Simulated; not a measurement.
# H4NF: structure and electronic properties, part 3 of 3

Aim: for H4NF, relax cell and atoms and compute bands, density of states and charges.

DFT r2SCAN+D3(BJ), scalar-relativistic, plane waves, PAW.

## Step 5: Bands, states and charges

The input, input.yaml:

```yaml
crystal:
  lattice:
    - [4.4174654463, 0.0, 0.0]
    - [-2.2087327232, 3.8256372968, 0.0]
    - [0.0, 0.0, 7.1310216901]
  atoms:
    - { symbol: H, position: [0.3333333333, 0.6666666667, 0.2286225711] }
    - { symbol: H, position: [0.6666666667, 0.3333333333, 0.7286225711] }
    - { symbol: H, position: [0.4616328871, 0.5383671129, 0.4228471304] }
    - { symbol: H, position: [0.9232657742, 0.4616328871, 0.9228471304] }
    - { symbol: H, position: [0.4616328871, 0.9232657742, 0.4228471304] }
    - { symbol: H, position: [0.5383671129, 0.4616328871, 0.9228471304] }
    - { symbol: H, position: [0.0767342258, 0.5383671129, 0.4228471304] }
    - { symbol: H, position: [0.5383671129, 0.0767342258, 0.9228471304] }
    - { symbol: "N", position: [0.3333333333, 0.6666666667, 0.3745380571] }
    - { symbol: "N", position: [0.6666666667, 0.3333333333, 0.8745380571] }
    - { symbol: F, position: [0.3333333333, 0.6666666667, -0.0032020195] }
    - { symbol: F, position: [0.6666666667, 0.3333333333, 0.4967979805] }
basis:
  ecutwfc: 500
kpoints:
  mp_grid: { grid: [6, 6, 4] }
  band_path:
    path:
      - [[0.0, 0.0, 0.0], [0.5, 0.0, 0.0], [0.33333333, 0.33333333, 0.0], [0.0, 0.0, 0.0], [0.0, 0.0, 0.5], [0.5, 0.0, 0.5], [0.33333333, 0.33333333, 0.5], [0.0, 0.0, 0.5]]
      - [[0.5, 0.0, 0.5], [0.5, 0.0, 0.0]]
      - [[0.33333333, 0.33333333, 0.5], [0.33333333, 0.33333333, 0.0]]
    npoints: 10
hamiltonian:
  xc: r2scan
  dispersion: d3bj
scf:
  occupations: { method: gaussian, width: 0.02 }
  n_extra_bands: 30
output:
  forces: true
  stress: true
  eigenvalues: true
  populations: true
  dos: { projected: true, de: 0.02, nscf_kmesh: { grid: [9, 9, 6] } }
  bader: false
```

Started as:

```console
$ dft run input.yaml --threads 4 --pin off --max-ram 10240MiB --backend cpu --events-out ev --progress --plain --runs-dir out
```

The log of the run:

```text
Warning: the engine holds no damping parameters fitted to this dispersion correction and functional, so the run takes those fitted to r2scan beside the three-body term, which d3bj leaves out (hamiltonian.dispersion, under Limitations)
Warning: RAYON_NUM_THREADS=4 ignored (pool sized by the plan → 4); use --threads N
scf.n_extra_bands = 30 over 16 filled bands (N_el = 32.0): the run solves 46 bands
Engine: dft, x86_64-unknown-linux-gnu
Pseudopotentials: kind: paw
Pseudopotential: H, paw, valence charge 1, recommended cutoff 500 eV (meta_gga), H.paw
Pseudopotential: N, paw, valence charge 5, recommended cutoff 500 eV (meta_gga), N.paw
Pseudopotential: F, paw, valence charge 7, recommended cutoff 500 eV (meta_gga), F.paw
Functional definition: r2SCAN
  parameter k0 = 0.174
  parameter k1 = 0.065
  parameter a1 = 4.9479
  exchange = r2scan_x(k0 = k0, k1 = k1, a1 = a1)
  correlation = r2scan_c
Crystal: 12 atoms, lattice volume = 120.512 Å³
Basis set: ecut = 500 eV, 3027 PW (Γ), exchange–correlation on 144×144×216 points (64 copies of the dense FFT grid, shifted against one another)
Bands: 46, of which v1, the nominal top of the filled ones, is band 16 counted from 1 (15 counted from 0)
Symmetry: 12 space group operations
Space group: P63mc (ITA 186), of the structure as read, at distance tolerance 4.9e-5 Å
k-points: 21 of 144 (time reversal used)
Non-local potential: H, projectors of the file, l = 0: 2, l = 1: 1
Non-local potential: N, projectors of the file, l = 0: 2, l = 1: 2, l = 2: 1
Non-local potential: F, projectors of the file, l = 0: 2, l = 1: 2, l = 2: 1
PAW form: soft (Blöchl's): semilocal exchange-correlation on the pseudo side does not see the compensation charge
PAW frozen core: N, regenerated for the run's functional (the file was generated under x = pbe(κ = 0.804, μ = 0.2195149727645171), c = pbe(β = 0.06672455060314922))
PAW frozen core: F, regenerated for the run's functional (the file was generated under x = pbe(κ = 0.804, μ = 0.2195149727645171), c = pbe(β = 0.06672455060314922))
PAW one-centre angular grid: H, 302 points (default); XC on 160 Gauss nodes
PAW one-centre angular grid: N, 302 points (default); XC on 160 Gauss nodes
PAW one-centre angular grid: F, 302 points (default); XC on 160 Gauss nodes
Initial density: superposition of atomic densities (neutral atoms: chi_scale 0, normalization atom), corrected by the library's trained network
Initial wavefunctions: pseudopotential atomic-orbital guess
Functional: x = r2scan, c = r2scan; τ floored in thin density (d = 2e-4 eV/Å³)
SCF iter   1: F=—  HF=-2522.502941 eV  |F-HF|=—  |Δ(HF+E_count)|=         —  Δρ=6.01e-3  dr2=3.48e-2  dr2_τ=5.82e-1  ethr=1.77e-3  ⟨swp⟩=6.0  Hψ=4884  notcnv=0  defer=211
preconditioner: auto → Resta (q_TF=auto, 2.187 Å⁻¹)  ε∞=1.6  [insulator: Δε(μ)=6.774 eV  Ē_g=24.202 eV  σ=0.020 eV  W_gap=1.00  n_scr=22 (ndim 8)  ℏωp=19.1 eV  f_vac=0.359  D(μ)=0.00/eV (n_scr^D=0)  ε∞_Penn≈1.6]
SCF iter   2: F=—  HF=-2522.301666 eV  |F-HF|=—  |Δ(HF+E_count)|=   2.01e-1  Δρ=2.99e-3  dr2=3.10e-3  dr2_τ=8.21e-4  ethr=1.09e-4  ⟨swp⟩=3.0  Hψ=1646  notcnv=0  defer=510
SCF iter   3: F=—  HF=-2522.305702 eV  |F-HF|=—  |Δ(HF+E_count)|=   4.04e-3  Δρ=1.30e-3  dr2=8.75e-4  dr2_τ=1.21e-4  ethr=9.70e-6  ⟨swp⟩=2.5  Hψ=828  notcnv=0  defer=510
SCF iter   4: F=—  HF=-2522.306243 eV  |F-HF|=—  |Δ(HF+E_count)|=   5.41e-4  Δρ=1.43e-4  dr2=1.41e-5  dr2_τ=6.80e-6  ethr=2.73e-6  ⟨swp⟩=2.5  Hψ=831  notcnv=0  defer=510
SCF iter   5: F=—  HF=-2522.306250 eV  |F-HF|=—  |Δ(HF+E_count)|=   6.83e-6  Δρ=2.91e-5  dr2=5.53e-7  dr2_τ=8.93e-8  ethr=4.41e-8  ⟨swp⟩=2.0  Hψ=724  notcnv=0  defer=510
SCF iter   6: F=-2522.306251 eV  HF=-2522.306251 eV  |F-HF|=9.64e-9  |Δ(HF+E_count)|=   1.32e-6  Δρ=7.89e-6  dr2=6.64e-8  dr2_τ=4.28e-9  ethr=3.13e-10  ⟨swp⟩=13.4  Hψ=6536  notcnv=0
SCF 1 converged in 6 iterations: F = -2522.306251 eV  dr2 = 6.64e-8
NSCF: frozen V_eff on 93 k-points
NSCF: frozen V_eff on 48 k-points
SCF converged after 6 iterations
Free energy (F): -2522.306251 eV
Harris-Foulkes:  -2522.306251 eV  (|F-HF|=9.64e-9)
Internal energy: -2522.306251 eV  (E = F + TS)
E sigma→0 (E₀):  -2522.306251 eV
Fermi energy:    -0.401725 eV
--- Per-component energies (eV) ---
  E_band       = -330.015779
  E_kinetic    = 794.092198
  E_local      = -2697.054354  (includes V_loc(G=0)·N_el)
  E_nonlocal   = 249.788869
  E_hartree    = 990.019174
  E_xc         = -349.327763
  E_vxc        = -506.052407  (∫ρ·V_xc dr)
  E_paw        = -669.773349  (= ΣΔE_a)
  E_vpaw       = -185.704519  (= ΣTr[D̂ρ^β])
  E_aug_tail   = -0.001403  (compensation charges beyond the density's cutoff)
  E_vtau       = 34.888689  (kinetic-family band-sum trace: ∫τ·v_τ [+ j·A + Jᵃ·Aᵃ] dr)
  E_ewald      = -839.715959
  E_disp       = -0.211751  (pairwise vdW)
  E_core_change = -0.121912  (= ΣΔE_core)
  E_smearing   = -0.000000  (= −TS)
  E_closure    = -0.000000  (closes the sum)
  Σ components = -2522.306251   (vs F -2522.306251, Δ=0.00e0)
--- Forces (eV/Å), atoms counted from 1 ---
  atom   1  H      0.00000000     0.00000000    -0.00110026
  atom   2  H      0.00000000     0.00000000    -0.00110026
  atom   3  H     -0.00037990     0.00021934    -0.00024867
  atom   4  H     -0.00037990    -0.00021934    -0.00024867
  atom   5  H      0.00000000    -0.00043867    -0.00024867
  atom   6  H      0.00037990    -0.00021934    -0.00024867
  atom   7  H      0.00037990     0.00021934    -0.00024867
  atom   8  H     -0.00000000     0.00043867    -0.00024867
  atom   9  N      0.00000000     0.00000000     0.00211929
  atom  10  N     -0.00000000    -0.00000000     0.00211929
  atom  11  F      0.00000000     0.00000000    -0.00016925
  atom  12  F      0.00000000    -0.00000000    -0.00016925
  max |Σ_I F_I| component: 2.08e-4 eV/Å
--- Stress (GPa, compression-positive) ---
        0.000538      -0.000000       0.000000
       -0.000000       0.000538       0.000000
       -0.000000       0.000000      -0.001177
  P = ⅓ Tr σ = -0.0000 GPa (-0.000 kbar)
--- Band table (eV; the first three rows and the last of 21) ---
  k-point 0: bands = ["-24.1809", "-24.0874", "-19.8365", "-19.6700", "-8.8728", "-8.8728", "-8.7370", "-8.7370", "-8.7184", "-8.7119", "-4.2133", "-4.1521", "-4.1521", "-4.1343", "-3.9563", "-3.9563", "2.8913", "5.6038", "6.4131", "9.6458", "9.7289", "9.7289", "10.1282", "10.1282", "10.8634", "10.9584", "10.9584", "12.4945", "12.7293", "12.7293", "13.8650", "14.1251", "14.1251", "14.2140", "14.2140", "14.5877", "15.4714", "15.6135", "16.0862", "16.0862", "20.1666", "20.4682", "20.4682", "20.9856", "20.9856", "21.0688"]
  k-point 1: bands = ["-24.1676", "-24.1014", "-19.8121", "-19.6944", "-8.8535", "-8.8535", "-8.7575", "-8.7575", "-8.7090", "-8.7043", "-4.2290", "-4.1749", "-4.1231", "-4.1231", "-3.9847", "-3.9847", "3.1724", "4.8561", "7.2486", "9.4215", "9.7759", "9.7759", "10.0546", "10.0546", "11.1785", "11.1941", "11.1941", "12.0159", "12.5540", "12.5540", "13.5171", "13.7073", "13.7863", "13.7863", "14.1093", "14.1093", "16.3492", "16.4475", "16.7676", "16.7676", "19.5433", "19.5433", "19.5851", "20.4791", "21.0869", "21.0869"]
  k-point 2: bands = ["-24.1348", "-24.1348", "-19.7532", "-19.7532", "-8.8061", "-8.8061", "-8.8061", "-8.8061", "-8.6981", "-8.6981", "-4.2298", "-4.2298", "-4.0535", "-4.0535", "-4.0535", "-4.0535", "3.9037", "3.9037", "8.4781", "8.4781", "9.9026", "9.9026", "9.9026", "9.9026", "11.7010", "11.7010", "11.8387", "11.8387", "11.8387", "11.8387", "13.0997", "13.0997", "13.8569", "13.8569", "13.8569", "13.8569", "17.0613", "17.0613", "17.9880", "17.9880", "17.9880", "17.9880", "19.5294", "19.5294", "22.6408", "22.6408"]
  k-point 20: bands = ["-24.0652", "-24.0652", "-19.8820", "-19.8820", "-9.0517", "-9.0517", "-8.8894", "-8.8894", "-8.4675", "-8.4675", "-4.4714", "-4.4714", "-3.8685", "-3.8685", "-3.8023", "-3.8023", "5.8766", "5.8766", "7.0233", "7.0233", "8.0951", "8.0951", "9.9965", "9.9965", "10.3100", "10.3100", "11.5572", "11.5572", "12.2909", "12.2909", "12.9162", "12.9162", "14.9013", "14.9013", "16.5843", "16.5843", "16.6484", "16.6484", "18.7156", "18.7156", "20.3525", "20.3525", "21.4311", "21.4311", "21.8713", "21.8713"]
--- Löwdin populations: 12 sites ---
  site symbol       q [e]
     0      H      0.6487
     1      H      0.6487
     2      H      0.6486
     3      H      0.6486
     4      H      0.6486
     5      H      0.6486
     6      H      0.6486
     7      H      0.6486
     8      N      5.5945
     9      N      5.5945
    10      F      7.6343
    11      F      7.6343
  spilling = 0.011050 (of n_electrons = 32.000000)
```

Run time: 35 s. Hardware: 4 threads of Intel Xeon at 2.50GHz (Skylake/Cascade Lake), shared host; peak memory 0.89 GiB.

Site by site:

```
atom  Löwdin electrons
  H1              0.65
  H2              0.65
  H3              0.65
  H4              0.65
  H5              0.65
  H6              0.65
  H7              0.65
  H8              0.65
  N9              5.59
 N10              5.59
 F11              7.63
 F12              7.63
```

The Löwdin counts miss 0.35 of the 32 electrons, which the atomic orbitals do not span, so they are no charges.

bands.tsv at the labelled points (eV, zero at the valence-band top; the bands nearest the gap):

```
point  band 13  band 14  band 15  band 16  band 17  band 18  band 19
    Γ    -0.46    -0.44    -0.26    -0.26     6.59     9.30    10.11
    M    -0.26    -0.26    -0.06    -0.03     9.04     9.59    10.10
    K    -0.22    -0.14    -0.14     0.00     9.08    10.29    10.29
    Γ    -0.46    -0.44    -0.26    -0.26     6.59     9.30    10.11
    A    -0.36    -0.36    -0.36    -0.36     7.60     7.60    12.17
    L    -0.16    -0.16    -0.15    -0.15     9.40     9.40    10.52
    H    -0.17    -0.17    -0.11    -0.11     9.57     9.57    10.72
    A    -0.36    -0.36    -0.36    -0.36     7.60     7.60    12.17
    L    -0.16    -0.16    -0.15    -0.15     9.40     9.40    10.52
    M    -0.26    -0.26    -0.06    -0.03     9.04     9.59    10.10
    H    -0.17    -0.17    -0.11    -0.11     9.57     9.57    10.72
    K    -0.22    -0.14    -0.14     0.00     9.08    10.29    10.29
```

Highest filled and lowest empty level along the path:

```
distance (1/Å)  highest filled (eV)  lowest empty (eV)
          0.00                -0.26               6.59
          0.33                -0.13               7.19
          0.66                -0.04               8.53
          0.92                -0.03               9.04
          1.11                -0.01               9.05
          1.30                 0.00               9.08
          1.67                -0.07               8.14
          2.05                -0.20               6.80
          2.33                -0.27               6.63
          2.51                -0.30               6.98
          2.68                -0.36               7.60
          3.01                -0.25               8.08
          3.34                -0.16               9.11
          3.60                -0.14               9.41
          3.79                -0.12               9.50
          3.98                -0.11               9.57
          4.36                -0.17               8.83
          4.74                -0.31               7.77
          4.97                -0.13               9.34
          5.15                -0.06               9.14
          5.32                -0.03               9.04
          5.46                -0.07               9.40
          5.63                -0.02               9.16
          5.81                 0.00               9.08
```

States per cell in windows of 1 eV, from dos.tsv and pdos.tsv (zero at the valence-band top):

```csv
from,to,total,H 1s,N 2p,F 2p
-5,-4,3.84,0.98,2.57,0.11
-4,-3,0.00,0.00,0.00,0.00
-3,-2,0.00,0.00,0.00,0.00
-2,-1,0.00,0.00,0.00,0.00
-1,0,11.82,0.09,1.17,10.37
0,1,0.18,0.00,0.02,0.15
1,2,0.00,0.00,0.00,0.00
2,3,0.00,0.00,0.00,0.00
3,4,0.00,0.00,0.00,0.00
4,5,0.00,0.00,0.00,0.00
5,6,0.00,0.00,0.00,0.00
6,7,0.06,0.03,0.00,0.00
7,8,0.53,0.26,0.00,0.01
8,9,1.36,0.44,0.01,0.03
9,10,1.98,0.28,0.03,0.02
10,11,2.26,0.46,0.07,0.02
```

A further 16 or so states lie below the table's range.

## Step 6: Results

What follows sums up all 3 parts. Changes of volume or cell count from the first structure of part 1.

```
            quantity                                                                       value
        relaxed cell  a = 4.417 Å, b = 4.417 Å, c = 7.131 Å, α = 90.00°, β = 90.00°, γ = 120.00°
space group (0.01 Å)                                                            P6_3mc (No. 186)
              volume                                                               10.04 Å³/atom
                 gap                                               6.59 eV, indirect on the path
```

In words: The relaxed volume is 1.2 % smaller than at the start. The start is a reported cell, which holds thermal expansion that this zero-temperature run lacks. The gap is 6.59 eV, with the valence top at K and the conduction bottom at Γ on the path. Of the projected weight, the top eV of the valence band is F 2p (88 %), and the lowest eV of the conduction band H 1s (67 %) and N 2s (27 %).

The gaps are Kohn-Sham values of a semilocal functional, not quasiparticle or optical gaps. Such gaps usually fall short of the measured ones.
